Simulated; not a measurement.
# TiO2: phonons and relaxing cell and atoms, part 3 of 3

Aim: for TiO2, 3 runs in a chain (phonons and relaxing cell and atoms).

DFT r2SCAN, scalar-relativistic, plane waves, PAW.

### Step 4. Phonons

It takes the final geometry of step 3.

The input, input.yaml:

```yaml
crystal:
  lattice:
    - [-1.888910349, 1.888910349, 4.7921111775]
    - [1.888910349, -1.888910349, 4.7921111775]
    - [1.888910349, 1.888910349, -4.7921111775]
  atoms:
    - { symbol: Ti, position: [0.0, 0.0, 0.0] }
    - { symbol: Ti, position: [0.75, 0.25, 0.5] }
    - { symbol: O, position: [0.2072701917, 0.2072701917, 0.0] }
    - { symbol: O, position: [0.9572701917, 0.4572701917, 0.5] }
    - { symbol: O, position: [0.5427298083, 0.0427298083, 0.5] }
    - { symbol: O, position: [0.7927298083, 0.7927298083, 0.0] }
scf:
  occupations: { method: fixed }
output:
  forces: true
  stress: true
  eigenvalues: true
kpoints:
  mp_grid: { grid: [6, 6, 6] }
hamiltonian:
  xc: r2scan
phonons:
  method: dfpt
  dielectric: true
  rigid_motions: translations
```

The run is started by

```sh
$ dft run input.yaml --threads 8 --pin off --max-ram 32768MiB --backend cpu --events-out ev --progress --plain --runs-dir out
```

Standard output:

```text
Warning: RAYON_NUM_THREADS=8 ignored (pool sized by the plan → 8); use --threads N
Engine: dft, x86_64-unknown-linux-gnu
Pseudopotentials: kind: paw
Pseudopotential: Ti, paw, valence charge 12, recommended cutoff 500 eV (meta_gga), Ti.paw
Pseudopotential: O, paw, valence charge 6, recommended cutoff 500 eV (meta_gga), O.paw
Functional definition: r2SCAN
  parameter k0 = 0.174
  parameter k1 = 0.065
  parameter a1 = 4.9479
  exchange = r2scan_x(k0 = k0, k1 = k1, a1 = a1)
  correlation = r2scan_c
Crystal: 6 atoms, lattice volume = 68.393 Å³
Basis set: ecut = 500 eV, 1693 PW (Γ), exchange–correlation on 288×288×288 points (216 copies of the dense FFT grid, shifted against one another)
Bands: 30, of which v1, the nominal top of the filled ones, is band 24 counted from 1 (23 counted from 0)
Symmetry: 16 space group operations
k-points: 112 of 216 (irreducible under 1 space group operation, time reversal used)
Non-local potential: Ti, projectors of the file, l = 0: 3, l = 1: 2, l = 2: 3, l = 3: 1
Non-local potential: O, projectors of the file, l = 0: 2, l = 1: 2, l = 2: 1
PAW form: soft (Blöchl's): semilocal exchange-correlation on the pseudo side does not see the compensation charge
PAW frozen core: Ti, regenerated for the run's functional (the file was generated under x = pbe(κ = 0.804, μ = 0.2195149727645171), c = pbe(β = 0.06672455060314922))
PAW frozen core: O, regenerated for the run's functional (the file was generated under x = pbe(κ = 0.804, μ = 0.2195149727645171), c = pbe(β = 0.06672455060314922))
PAW one-centre angular grid: Ti, 590 points (default); XC on 160 Gauss nodes
PAW one-centre angular grid: O, 302 points (default); XC on 160 Gauss nodes
Initial density: superposition of atomic densities (neutral atoms: chi_scale 0, normalization atom), corrected by the library's trained network
Initial wavefunctions: pseudopotential atomic-orbital guess
Functional: x = r2scan, c = r2scan; τ floored in thin density (d = 2e-4 eV/Å³)
SCF iter   1: F=—  HF=-7292.639782 eV  |F-HF|=—  |Δ(HF+E_count)|=         —  Δρ=2.70e-2  dr2=5.81e-1  dr2_τ=3.97e-1  ethr=1.77e-3  ⟨swp⟩=4.0  Hψ=12536  notcnv=0  defer=237
preconditioner: auto → none  [insulator: Δε(μ)=3.095 eV  Ē_g=10.798 eV  n_scr=14 (ndim 8)  ℏωp=25.4 eV  f_vac=0.102  ε∞_Penn≈6.5]
SCF iter   2: F=—  HF=-7292.825455 eV  |F-HF|=—  |Δ(HF+E_count)|=   1.86e-1  Δρ=3.65e-2  dr2=8.60e-1  dr2_τ=1.03e-1  ethr=1.21e-3  ⟨swp⟩=2.7  Hψ=7308  notcnv=0  defer=355
SCF iter   3: F=—  HF=-7292.663266 eV  |F-HF|=—  |Δ(HF+E_count)|=   1.62e-1  Δρ=6.40e-3  dr2=1.15e-2  dr2_τ=1.31e-3  ethr=1.21e-3  ⟨swp⟩=2.0  Hψ=4986  notcnv=0  defer=198
SCF iter   4: F=—  HF=-7292.664074 eV  |F-HF|=—  |Δ(HF+E_count)|=   8.08e-4  Δρ=2.32e-3  dr2=3.98e-3  dr2_τ=2.58e-4  ethr=2.40e-5  ⟨swp⟩=2.5  Hψ=4937  notcnv=0  defer=448
SCF iter   5: F=—  HF=-7292.663333 eV  |F-HF|=—  |Δ(HF+E_count)|=   7.40e-4  Δρ=3.18e-4  dr2=5.68e-5  dr2_τ=3.68e-6  ethr=8.29e-6  ⟨swp⟩=2.0  Hψ=4736  notcnv=0  defer=448
SCF iter   6: F=—  HF=-7292.663341 eV  |F-HF|=—  |Δ(HF+E_count)|=   8.25e-6  Δρ=3.59e-5  dr2=2.43e-7  dr2_τ=8.05e-8  ethr=1.18e-7  ⟨swp⟩=2.0  Hψ=4466  notcnv=0  defer=205
SCF iter   7: F=—  HF=-7292.663341 eV  |F-HF|=—  |Δ(HF+E_count)|=   7.02e-7  Δρ=2.84e-5  dr2=7.07e-7  dr2_τ=2.39e-8  ethr=5.07e-10  ⟨swp⟩=2.0  Hψ=6048  notcnv=0  defer=193
SCF iter   8: F=—  HF=-7292.663341 eV  |F-HF|=—  |Δ(HF+E_count)|=   1.30e-7  Δρ=1.85e-6  dr2=2.80e-9  dr2_τ=4.25e-11  ethr=5.07e-10  ⟨swp⟩=2.9  Hψ=6367  notcnv=0  defer=193
SCF iter   9: F=-7292.663341 eV  HF=-7292.663341 eV  |F-HF|=3.64e-12  |Δ(HF+E_count)|=  4.01e-10  Δρ=2.36e-7  dr2=2.36e-11  dr2_τ=2.69e-12  ethr=1.00e-12  ⟨swp⟩=10.9  Hψ=21043  notcnv=0
SCF 1 converged in 9 iterations: F = -7292.663341 eV  dr2 = 2.36e-11
NSCF: frozen V_eff on 4 k-points
DFPT response loops at Γ: preconditioner auto → Resta (q_TF=auto, 2.572 Å⁻¹)  ε∞=4.8 (no band partly filled); β = 1.00, the filter's whole step (`scf.mixing.beta` (0.50) is not read by the response loops at its default; to damp them type it under 1.00, their step now; it binds the ground state too); Broyden in place of MSR1
── the response to a field inside a basis, on 6×6×6 k-points: an SCF that follows is theirs, and a resumed run solves both again ──
Bands: 25, of which v1, the nominal top of the filled ones, is band 24 counted from 1 (23 counted from 0)
k-points: 28 of 216
Initial density: handed on by an earlier stage of this run
Initial wavefunctions: pseudopotential atomic-orbital guess (no wavefunctions were taken with the density)
Eigensolver: Dense (28 Hₖ)
SCF iter   1: F=—  HF=-7292.633861 eV  |F-HF|=—  |Δ(HF+E_count)|=         —  Δρ=1.52e-4  dr2=3.07e-6  dr2_τ=7.62e-6  ethr=1.00e-1
preconditioner: auto → none  [insulator: Δε(μ)=2.617 eV  Ē_g=9.683 eV  n_scr=14 (ndim 8)  ℏωp=25.4 eV  f_vac=0.102  ε∞_Penn≈7.9]
SCF iter   2: F=—  HF=-7292.633868 eV  |F-HF|=—  |Δ(HF+E_count)|=   7.02e-6  Δρ=7.78e-5  dr2=1.09e-6  dr2_τ=7.67e-7  ethr=6.39e-9
SCF iter   3: F=—  HF=-7292.633870 eV  |F-HF|=—  |Δ(HF+E_count)|=   1.83e-6  Δρ=6.35e-5  dr2=2.12e-6  dr2_τ=2.96e-7  ethr=2.26e-9
SCF iter   4: F=-7292.633870 eV  HF=-7292.633870 eV  |F-HF|=1.44e-8  |Δ(HF+E_count)|=   2.19e-7  Δρ=7.66e-6  dr2=1.50e-8  dr2_τ=8.27e-9  ethr=2.26e-9
SCF 1 converged in 4 iterations: F = -7292.633870 eV  dr2 = 1.50e-8
DFPT response loops at Γ: mixed as the last ones told, above
SCF converged after 9 iterations
Free energy (F): -7292.663341 eV
Harris-Foulkes:  -7292.663341 eV  (|F-HF|=3.64e-12)
Internal energy: -7292.663341 eV  (E = F + TS)
E sigma→0 (E₀):  -7292.663341 eV
Fermi energy:    6.863303 eV
--- Per-component energies (eV) ---
  E_band       = -507.930386
  E_kinetic    = 1251.719440
  E_local      = -3571.264508  (includes V_loc(G=0)·N_el)
  E_nonlocal   = 191.964310
  E_hartree    = 1382.715727
  E_xc         = -482.714479
  E_vxc        = -693.317319  (∫ρ·V_xc dr)
  E_paw        = -2747.617833  (= ΣΔE_a)
  E_vpaw       = -498.329926  (= ΣTr[D̂ρ^β])
  E_aug_tail   = 0.004417  (compensation charges beyond the density's cutoff)
  E_vtau       = 45.861786  (kinetic-family band-sum trace: ∫τ·v_τ [+ j·A + Jᵃ·Aᵃ] dr)
  E_ewald      = -3316.835738
  E_core_change = -0.634678  (= ΣΔE_core)
  E_smearing   = -0.000000  (= −TS)
  E_closure    = -0.000000  (closes the sum)
  Σ components = -7292.663341   (vs F -7292.663341, Δ=0.00e0)
--- Forces (eV/Å), atoms counted from 1 ---
  atom   1  Ti    -0.00000000     0.00000000     0.00000000
  atom   2  Ti     0.00000000     0.00000000     0.00000000
  atom   3  O     -0.00000000     0.00000000    -0.00111850
  atom   4  O      0.00000000    -0.00000000    -0.00111850
  atom   5  O     -0.00000000     0.00000000     0.00111850
  atom   6  O      0.00000000     0.00000000     0.00111850
  max |Σ_I F_I| component: 7.83e-28 eV/Å
--- Stress (GPa, compression-positive) ---
       -0.000220      -0.000000       0.000000
       -0.000000      -0.000220      -0.000000
        0.000000      -0.000000      -0.012695
  P = ⅓ Tr σ = -0.0044 GPa (-0.044 kbar)
--- Band table (eV; the first three rows and the last of 112) ---
  k-point 0: bands = ["-51.6892", "-51.6305", "-27.0877", "-26.8471", "-26.8471", "-26.7783", "-26.7783", "-26.6924", "-11.7594", "-10.7476", "-10.6226", "-10.2704", "2.8465", "3.0245", "3.0245", "3.3862", "4.8208", "4.8208", "4.8563", "6.0903", "6.1218", "6.1218", "6.4389", "6.4389", "9.4425", "10.1547", "11.3562", "11.3562", "11.3566", "11.3566"]
  k-point 1: bands = ["-51.6842", "-51.6334", "-27.0862", "-26.8960", "-26.8654", "-26.8074", "-26.7780", "-26.6857", "-11.4987", "-10.5925", "-10.5089", "-10.1940", "2.5534", "2.7222", "2.8039", "3.4543", "4.3458", "4.8676", "5.0209", "5.4004", "5.5406", "5.7062", "6.2261", "6.6567", "10.2539", "10.3625", "10.5620", "11.0194", "11.0317", "11.3615"]
  k-point 2: bands = ["-51.6712", "-51.6419", "-27.0807", "-26.9859", "-26.8984", "-26.8666", "-26.7636", "-26.6956", "-10.8938", "-10.3299", "-10.2514", "-10.0568", "2.1204", "2.3509", "2.6581", "3.6060", "3.7547", "3.8294", "3.9203", "4.2261", "4.8188", "5.9666", "6.3048", "6.8064", "10.3358", "10.5982", "10.8014", "11.0953", "11.6276", "11.9334"]
  k-point 111: bands = ["-51.6600", "-51.6600", "-26.8936", "-26.8936", "-26.8694", "-26.8694", "-26.7558", "-26.7558", "-11.1865", "-11.1865", "-10.5353", "-10.5353", "3.1117", "3.1117", "3.1125", "3.1125", "4.8490", "4.8490", "5.5192", "5.5192", "5.6230", "5.6230", "6.7920", "6.7920", "9.7868", "9.7868", "11.1028", "11.1028", "11.6239", "11.6239"]
--- Phonons (Γ-DFPT): 5 representative perturbations + reference, on 112 of 216 k-points (Σ response iterations 41) ---
  k mesh reduced under 1 symmetry operation, with k and −k counted as one. Each operation leaves every solved perturbation unchanged. A smaller set is not considered because the functional reads the kinetic-energy density
  ASR residual: 4.055e-4 → 0.000e0 eV/Å²; symmetrization residual: 1.817e-5 eV/Å²
  ASR residual per site (eV/Å²): 4.05e-4 4.05e-4 1.33e-4 1.33e-4 1.33e-4 1.33e-4
  Γ frequencies (cm⁻¹): 0.00 0.00 0.00 136.94 136.94 183.44 183.44 237.54 237.54 335.87 383.61 424.42 424.42 504.91 522.04 547.30 630.74 630.74
  ε∞ (high-frequency dielectric tensor):
        6.159615    -0.000000    -0.000000
       -0.000000     6.159615    -0.000000
       -0.000000    -0.000000     5.721518
  ε⁰ (static dielectric tensor: ions relaxed, cell fixed):
       57.015151    -0.000000    -0.000000
       -0.000000    57.015151     0.000000
       -0.000000     0.000000    26.980345
  ε⁰ − ε∞ (ionic part):
       50.855537    -0.000000    -0.000000
       -0.000000    50.855537     0.000000
       -0.000000     0.000000    21.258827
  softest optical mode at Γ: 136.94 cm⁻¹; the repairs (sum rule, projections) moved no ω² at Γ by more than (2.80 cm⁻¹)²
  Born effective charges Z* (e; rows j = field, columns β = displacement):
    site 0:
         6.42473   -0.00000    0.00000
         0.00000    6.42473    0.00000
         0.00000   -0.00000    5.65356
    site 1:
         6.42473    0.00000    0.00000
        -0.00000    6.42473   -0.00000
         0.00000    0.00000    5.65356
    site 2:
        -1.12549    0.00000   -0.00000
         0.00000   -5.29925    0.00000
        -0.00000    0.00000   -2.82678
    site 3:
        -5.29925   -0.00000   -0.00000
        -0.00000   -1.12549   -0.00000
        -0.00000    0.00000   -2.82678
    site 4:
        -1.12549    0.00000   -0.00000
        -0.00000   -5.29925   -0.00000
         0.00000    0.00000   -2.82678
    site 5:
        -5.29925   -0.00000   -0.00000
        -0.00000   -1.12549    0.00000
         0.00000   -0.00000   -2.82678
  Z* charge neutrality: 7.772e-3 e pre-enforcement
  solved inside a basis spanned on kpoints, on 6×6×6 k-points, its susceptibility summed on 8×8×12: ε∞ is read to err by 2.2e-2, Z* by 2.8e-2 e (field_mesh: kpoints solves on kpoints); Z* is corrected for what the basis lacks
  optical modes at Γ without the LO–TO term, one row a degenerate level:
      ω (cm⁻¹)  modes    IR ((D/Å)²/amu)
        136.94      2             0.0000
        183.44      2             0.0000
        237.54      2           154.4657
        335.87      1            76.9013
        383.61      1             0.0000
        424.42      2            94.3980
        504.91      1             0.0000
        522.04      1             0.0000
        547.30      1             0.0000
        630.74      2             0.0000
  optical modes at Γ + LO–TO along q̂ = [1.0000, 0.0000, 0.0000]:
      ω (cm⁻¹)  modes    IR ((D/Å)²/amu)
        136.94      2             0.0000
        183.44      2             0.0000
        237.54      1            77.2328
        335.87      1            76.9013
        356.74      1             1.2086
        383.61      1             0.0000
        424.42      1            47.1990
        504.91      1             0.0000
        522.04      1             0.0000
        547.30      1             0.0000
        630.74      2             0.0000
        859.81      1           123.2232
  optical modes at Γ + LO–TO along q̂ = [0.0000, 1.0000, 0.0000]:
      ω (cm⁻¹)  modes    IR ((D/Å)²/amu)
        136.94      2             0.0000
        183.44      2             0.0000
        237.54      1            77.2328
        335.87      1            76.9013
        356.74      1             1.2086
        383.61      1             0.0000
        424.42      1            47.1990
        504.91      1             0.0000
        522.04      1             0.0000
        547.30      1             0.0000
        630.74      2             0.0000
        859.81      1           123.2232
  optical modes at Γ + LO–TO along q̂ = [0.0000, 0.0000, 1.0000]:
      ω (cm⁻¹)  modes    IR ((D/Å)²/amu)
        136.94      2             0.0000
        183.44      2             0.0000
        237.54      2           154.4657
        383.61      1             0.0000
        424.42      2            94.3980
        504.91      1             0.0000
        522.04      1             0.0000
        547.30      1             0.0000
        630.74      2             0.0000
        729.36      1            76.9013
```

It took 2.3 min on 8 threads of Intel Xeon Platinum 8488C (Sapphire Rapids), shared host; peak memory 6.3 GiB.

Optical levels at the zone centre, without the three acoustic modes and without the macroscopic field of LO modes (i: imaginary):

```csv
cm⁻¹,modes,IR intensity ((D/Å)²/amu)
137,2,0.00
183,2,0.00
238,2,154.47
336,1,76.90
384,1,0.00
424,2,94.40
505,1,0.00
522,1,0.00
547,1,0.00
631,2,0.00
```

Born effective charges (e), diagonal parts, one row a distinct site:

```csv
atom,Z*xx,Z*yy,Z*zz,mean
Ti1,6.42,6.42,5.65,6.17
O3,-1.13,-5.30,-2.83,-3.08
```

Each polar mode adds Δε = (4.92064×10⁷/V)·S/ν² along x (S its oscillator strength in e²/amu, ν in cm⁻¹, V = 68.39 Å³):

```csv
ν (cm⁻¹),S_xx,Δε
237.5,3.3476,42.69
424.4,2.0458,8.17
```

The sum is 50.86; with ε∞,xx = 6.16 that makes 57.02, and the run's static tensor has 57.02.

For a wave vector along x the longitudinal modes lie at 357, 860 cm⁻¹. The Lyddane–Sachs–Teller product Π(ν_LO/ν_TO)² = 9.26 matches ε0/ε∞ = 9.26.

### Step 5. The runs side by side

What follows sums up all 3 parts.

```
step  volume (Å³/atom)  pressure (GPa)  energy (eV)  gap on the mesh (eV)   time
   3             11.40             0.0    -7292.663                  2.58  4.6 s
```

| quantity | value |
| --- | --- |
| relaxed cell, step 3 (conventional) | a = 3.778 Å, b = 3.778 Å, c = 9.584 Å, α = 90.00°, β = 90.00°, γ = 90.00° |
| optical modes at Γ (without the LO field) (step 2) | 136 to 629 cm⁻¹ |
| ε∞, principal values (step 2) | 5.73, 6.16, 6.16 |
| ε0 with the ions free (step 2) | 26.4, 58.6, 58.6 |
| mean Born charges (step 2) | Ti +6.17, O -3.09 e |
| LO modes for q along x (step 2) | 358, 860 cm⁻¹ |
| optical modes at Γ (without the LO field) (step 4) | 137 to 631 cm⁻¹ |
| ε∞, principal values (step 4) | 5.72, 6.16, 6.16 |
| ε0 with the ions free (step 4) | 27.0, 57.0, 57.0 |
| mean Born charges (step 4) | Ti +6.17, O -3.08 e |
| LO modes for q along x (step 4) | 357, 860 cm⁻¹ |

**Reading.** No zone-centre mode (step 2) is imaginary. That tests stability at Γ alone. The ions give 87 % of the static dielectric constant (step 2), most of it from the mode at 234 cm⁻¹. All optical modes at Γ (step 4) are real. Of the static screening (step 4), 87 % comes from the ions' motion, most of it from the mode at 238 cm⁻¹. Against the measured lattice constant a of TiO2, 3.7842 Å (a printed reference work, textbook), the calculated 3.778 Å is off by -0.2 %. Measured lattice constant c of TiO2: 9.5146 Å (a printed reference work, textbook). This calculation gives 9.584 Å (+0.7 %). That is the cell relaxed with r2SCAN, without thermal expansion or zero-point motion.

These are semilocal Kohn-Sham gaps, which aren't the measured quantity. Such gaps usually fall short of the measured ones.
